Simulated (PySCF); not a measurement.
# One shape, several levels: S2O (Disulfur monoxide)

Wanted: a comparison of 6 runs (B3LYP/STO-3G, PBE/STO-3G, PBE0/STO-3G, wB97X-V/STO-3G, BCCD(T)/STO-3G, CCSD(T)/STO-3G) of S2O (Disulfur monoxide). 

The calculation is run with PySCF 2.14.0.

5 further runs of the same task are left out: 3 that didn't finish, 2 set aside as unsound or not needed.

**What is known from experiment.**

The species is the bent gas-phase molecule with the atom order S–S–O; all the values are compiled ones from reference works. Its geometry comes from infrared and microwave spectroscopy and is given under several definitions of structure, which treat zero-point vibration differently and so need not coincide. The S–O distance is 1.45621 ± 0.00013 Å as the equilibrium value r_e, 1.4554 ± 0.0003 Å in the mass-dependent structure r_m^ρ, 1.4586 ± 0.0019 Å in the substitution structure r_s and 1.457 ± 0.015 Å in the effective structure r_0 [4]. These span about 0.003 Å, and the gap of 0.0008 Å between r_e and r_m^ρ exceeds their combined uncertainties. For comparison with a computed energy minimum, r_e is the appropriate S–O distance, since the other three are not defined at the minimum. The S–S distance is 1.8840 ± 0.0002 Å (r_m^ρ), 1.8852 ± 0.0022 Å (r_s) and 1.887 ± 0.012 Å (r_0) [4], three values that agree within their uncertainties. Of these, r_m^ρ is designed to approximate the equilibrium distance most closely, but the S–O results show that it can depart from r_e by more than its quoted error. The S–S–O angle depends little on the definition: it is 117.876 ± 0.004° at equilibrium, 117.89 ± 0.01° for r_m^ρ, 117.91 ± 0.17° for r_s and 118.01 ± 0.43° for r_0 [4], while another compilation gives an r_0 angle of 118° [3].

The rotational constants from rotational spectroscopy, in the A-reduction, are A = 41915.44 MHz, B = 5059.1 MHz and C = 4507.16 MHz [6]. A second compilation lists A₀ = 1.398 cm⁻¹, B₀ = 0.169 cm⁻¹ and C₀ = 0.150 cm⁻¹ for the ground vibrational level [3], and the two sets agree after conversion of units, to the digits given. With B and C close together and A much larger, the molecule is a near-prolate asymmetric top. The total electric dipole moment is 1.47 D [5]. The first ionisation energy of the SSO isomer is 10.584 ± 0.005 eV [2]. The enthalpy of formation of the ideal gas from the elements at 0 K is −12.75 ± 0.25 kcal/mol [1]. This enthalpy includes the molecule's zero-point energy, roughly 3 kcal/mol, which has to be added to a static electronic energy, with the corresponding terms for the elements, before the two are compared.

Sources

[1] a printed reference work, on enthalpies of formation of small gas molecules
[2] a printed reference work, on ionisation energies of gas-phase atoms and small molecules
[3] a printed reference work, on rotational constants and geometry of small molecules
[4] a printed reference work, on Structures of small inorganic molecules from spectroscopy
[5] a printed reference work, on electric dipole moments of small molecules
[6] a printed reference work, on rotational and centrifugal distortion constants of asymmetric rotors

The runs below aren't set against these values.

### 1 The molecule

The species is S2O (3 atoms), meant as a singlet with charge 0. As SMILES, `O=S=S`. One bond was lengthened or shortened from a relaxed shape.

Bond lengths: O1–S2 1.448 Å, S2–S3 2.291 Å. Angles: O1–S2–S3 114.6°.

### 2 A single-point energy at B3LYP/STO-3G (run 1)

Contents of calc.py:

```python
from pyscf import gto, dft

mol = gto.M(
    atom='''
O        0.741430       1.350440       0.643464
S        0.869530      -0.055540       0.319644
S       -0.990830      -0.985060      -0.642420
''',
    verbose=4,
    basis='sto-3g',
    max_memory=1860,
    spin=0,
)

myscf = dft.RKS(mol, xc='b3lyp')
myscf.grids.level = 5
myscf.conv_tol = 1e-10
myscf.kernel()
if not myscf.converged:
    myscf = myscf.newton().run(myscf.mo_coeff, myscf.mo_occ)

etot = myscf.e_tot
print(f'total energy: {etot:.8f} hartree')
```

Started as:

```bash
OMP_NUM_THREADS=1 python calc.py
```

The log of the run:

```text
PySCF version 2.14.0

[INPUT] num. atoms = 3
[INPUT] num. electrons = 40
[INPUT] charge = 0
[INPUT] spin (= nelec alpha-beta = 2S) = 0
[INPUT] symmetry False subgroup None
[INPUT] Mole.unit = angstrom
[INPUT] Symbol           X                Y                Z      unit          X                Y                Z       unit  Magmom
[INPUT]  1 O      0.741430000000   1.350440000000   0.643464000000 AA    1.401099640536   2.551961747658   1.215970731017 Bohr   0.0
[INPUT]  2 S      0.869530000000  -0.055540000000   0.319644000000 AA    1.643173557093  -0.104955388958   0.604039617360 Bohr   0.0
[INPUT]  3 S     -0.990830000000  -0.985060000000  -0.642420000000 AA   -1.872397336003  -1.861493616264  -1.213997856943 Bohr   0.0

nuclear repulsion = 127.187912712211
number of shells = 13
number of NR pGTOs = 69
number of NR cGTOs = 23
basis = sto-3g
ecp = {}

******** <class 'pyscf.dft.rks.RKS'> ********
method = RKS
initial guess = minao
damping factor = 0
level_shift factor = 0
DIIS = <class 'pyscf.scf.diis.CDIIS'>
diis_start_cycle = 1
diis_space = 8
diis_damp = 0
SCF conv_tol = 1e-10
SCF conv_tol_grad = None
SCF max_cycles = 50
direct_scf = True
direct_scf_tol = 1e-13
XC library pyscf.dft.libxc version 7.0.0
    S. Lehtola, C. Steigemann, M. J.T. Oliveira, and M. A.L. Marques.,  SoftwareX 7, 1–5 (2018)
XC functionals = b3lyp
    P. J. Stephens, F. J. Devlin, C. F. Chabalowski, and M. J. Frisch.,  J. Phys. Chem. 98, 11623 (1994)
radial grids:
    Treutler-Ahlrichs [JCP 102, 346 (1995); DOI:10.1063/1.469408] (M4) radial grids

becke partition: Becke, JCP 88, 2547 (1988); DOI:10.1063/1.454033
pruning grids: <function nwchem_prune>
grids dens level: 5
symmetrized grids: False
atomic radii adjust function: <function treutler_atomic_radii_adjust>
small_rho_cutoff = 0
Set gradient conv threshold to 1e-05
Initial guess from minao.
tot grids = 129080
init E= -861.505710603264
  HOMO = -0.252966839820031  LUMO = -0.172966491593834  gap/eV = 2.17692
cycle= 1 E= -861.270605088045  delta_E= 0.235  |g|= 0.827  |ddm|= 3.02
  HOMO = 0.0752385340038742  LUMO = 0.0900974895470556  gap/eV = 0.40433
cycle= 2 E= -860.40290895857  delta_E= 0.868  |g|= 1.16  |ddm|= 3.99
  HOMO = -0.0561607330618759  LUMO = 0.13259055494316  gap/eV = 5.13618
cycle= 3 E= -859.202750950431  delta_E=  1.2  |g|= 2.42  |ddm|= 4.54
  HOMO = -0.0793664601582543  LUMO = -0.0145760223604506  gap/eV = 1.76304
cycle= 4 E= -861.563642542666  delta_E= -2.36  |g|= 0.204  |ddm|=  3.1
  HOMO = -0.100555567266267  LUMO = -0.0107311641736345  gap/eV = 2.44425
cycle= 5 E= -861.518952768527  delta_E= 0.0447  |g|= 0.37  |ddm|= 0.43
  HOMO = -0.0880872501882448  LUMO = -0.0167177013280889  gap/eV = 1.94206
cycle= 6 E= -861.574648864006  delta_E= -0.0557  |g|= 0.0716  |ddm|= 0.515
  HOMO = -0.0842813377346274  LUMO = -0.0163640202275981  gap/eV = 1.84812
cycle= 7 E= -861.576541697246  delta_E= -0.00189  |g|= 0.0108  |ddm|= 0.122
  HOMO = -0.0849136780939425  LUMO = -0.0165646667589402  gap/eV = 1.85987
cycle= 8 E= -861.576568308963  delta_E= -2.66e-05  |g|= 0.00625  |ddm|= 0.0251
  HOMO = -0.0847243644124339  LUMO = -0.0166233431245859  gap/eV = 1.85312
cycle= 9 E= -861.576582726499  delta_E= -1.44e-05  |g|= 0.000989  |ddm|= 0.00768
  HOMO = -0.0846738680317859  LUMO = -0.0166304610757386  gap/eV = 1.85156
cycle= 10 E= -861.576583132731  delta_E= -4.06e-07  |g|= 4.21e-05  |ddm|= 0.00151
  HOMO = -0.0846712066544806  LUMO = -0.0166307928587748  gap/eV = 1.85147
cycle= 11 E= -861.576583133536  delta_E= -8.05e-10  |g|= 5.78e-06  |ddm|= 6.83e-05
  HOMO = -0.0846709770129446  LUMO = -0.0166308792911745  gap/eV = 1.85147
cycle= 12 E= -861.576583133549  delta_E= -1.25e-11  |g|= 1.15e-06  |ddm|= 1.03e-05
  HOMO = -0.0846713588386109  LUMO = -0.0166307745874048  gap/eV = 1.85148
Extra cycle  E= -861.576583133513  delta_E= 3.6e-11  |g|= 9.63e-06  |ddm|= 1.63e-05
converged SCF energy = -861.576583133513
total energy: -861.57658313 hartree
```

Wall time 3.6 s (1 thread of Arm Neoverse V1, shared host); peak memory 0.21 GiB.

### 3 The energy at PBE/STO-3G (run 2)

Contents of job.py:

```python
from pyscf import gto, dft

system = gto.M(
    atom=[
    ('O', (0.741430, 1.350440, 0.643464)),
    ('S', (0.869530, -0.055540, 0.319644)),
    ('S', (-0.990830, -0.985060, -0.642420)),
],
    max_memory=1860,
    spin=0,
    verbose=4,
    basis='sto-3g',
)

mf = dft.RKS(system, xc='pbe')
mf.conv_tol = 1e-10
mf.grids.level = 5
mf.kernel()
if not mf.converged:
    mf = mf.newton().run(mf.mo_coeff, mf.mo_occ)

etot = mf.e_tot
print(f'total energy: {etot:.8f} hartree')
```

Started as:

```bash
OMP_NUM_THREADS=1 python job.py
```

The log of the run:

```text
PySCF version 2.14.0

[INPUT] num. atoms = 3
[INPUT] num. electrons = 40
[INPUT] charge = 0
[INPUT] spin (= nelec alpha-beta = 2S) = 0
[INPUT] symmetry False subgroup None
[INPUT] Mole.unit = angstrom
[INPUT] Symbol           X                Y                Z      unit          X                Y                Z       unit  Magmom
[INPUT]  1 O      0.741430000000   1.350440000000   0.643464000000 AA    1.401099640536   2.551961747658   1.215970731017 Bohr   0.0
[INPUT]  2 S      0.869530000000  -0.055540000000   0.319644000000 AA    1.643173557093  -0.104955388958   0.604039617360 Bohr   0.0
[INPUT]  3 S     -0.990830000000  -0.985060000000  -0.642420000000 AA   -1.872397336003  -1.861493616264  -1.213997856943 Bohr   0.0

nuclear repulsion = 127.187912712211
number of shells = 13
number of NR pGTOs = 69
number of NR cGTOs = 23
basis = sto-3g
ecp = {}

[... 37 lines left out ...]
WARN: HOMO 0.119468770547564 == LUMO 0.119581726007877
[... 34 lines left out ...]
converged SCF energy = -861.172989310351
total energy: -861.17298931 hartree
```

It took 5.1 s on 1 thread of Arm Neoverse V1, shared host; peak memory 0.21 GiB.

Runs 3 to 5 aren't shown in full; the table further down has their settings and results.

### 4 A single-point energy at CCSD(T)/STO-3G (run 6)

Contents of input.py:

```python
from pyscf import gto, scf, cc

mol = gto.Mole()
mol.atom = 'O 0.741430 1.350440 0.643464; S 0.869530 -0.055540 0.319644; S -0.990830 -0.985060 -0.642420'
mol.charge = 0
mol.verbose = 3
mol.max_memory = 1860
mol.basis = 'sto-3g'
mol.build()

hf = scf.RHF(mol)
hf.conv_tol = 1e-10
hf.kernel()
if not hf.converged:
    hf = hf.newton().run(hf.mo_coeff, hf.mo_occ)

mycc = cc.CCSD(hf, frozen=11)
mycc.kernel()
e_t = mycc.ccsd_t()
energy = mycc.e_tot + e_t
print('E = %.10f Eh' % energy)
```

Started as:

```bash
OMP_NUM_THREADS=1 python input.py
```

The log of the run:

```text
converged SCF energy = -859.973625543247
E(CCSD) = -860.1578590455853  E_corr = -0.1842335023380361
CCSD(T) correction = -0.0398934746611485
E = -860.1977525202 Eh
```

Wall time 0.93 s (1 thread of Arm Neoverse V1, shared host); peak memory 0.1 GiB.

### 5 Overview of the runs

```tsv
run	level	nlc grid	integration grid	energy (Eh)	dipole moment (D) of the reference	HOMO energy (eV)	LUMO energy (eV)	wall time
1	B3LYP/STO-3G	–	5	-861.576583	1.25	-2.30	-0.45	3.6 s
2	PBE/STO-3G	–	5	-861.172989	1.24	-0.96	-0.85	5.1 s
3	PBE0/STO-3G	–	5	-861.252528	1.27	-2.61	-0.38	3.6 s
4	wB97X-V/STO-3G	1	5	-861.429632	1.45	-4.89	1.55	21 s
5	BCCD(T)/STO-3G	–	–	-860.193573	–	–	–	1.8 s
6	CCSD(T)/STO-3G	–	–	-860.197753	2.19	-5.08	3.03	0.93 s
```

### 6 Results

| quantity | value |
| --- | --- |
| run 6: total energy | -860.19775 Eh |
| run 6: dipole moment (Hartree–Fock density) | 2.19 D |
| run 6: HOMO energy (Hartree–Fock orbitals) | -5.08 eV |
| run 6: LUMO energy (Hartree–Fock orbitals) | 3.03 eV |
| run 6: HOMO–LUMO gap (Hartree–Fock orbitals) | 8.11 eV |
| run 6: correlation energy (11 core orbitals frozen) | -224.1 mEh |
| run 6: (T) correction | -39.89 mEh |
| run 6: T1 diagnostic | 0.132 |

What this shows: Over runs 1, 2, 3, 4 the dipole moment (its size) runs from 1.24 D (PBE/STO-3G) to 1.45 D (wB97X-V/STO-3G). Over runs 1, 2, 3, 4 the HOMO–LUMO gap runs from 0.12 eV (PBE/STO-3G) to 6.44 eV (wB97X-V/STO-3G). Totals of different functionals can't be ranked against each other. In run 6 the T1 diagnostic is large, so a single reference may not serve. In runs 1, 2, 3, 4, 5, 6 the basis is minimal, so the values are rough. All runs together took 36 s, the longest 21 s.
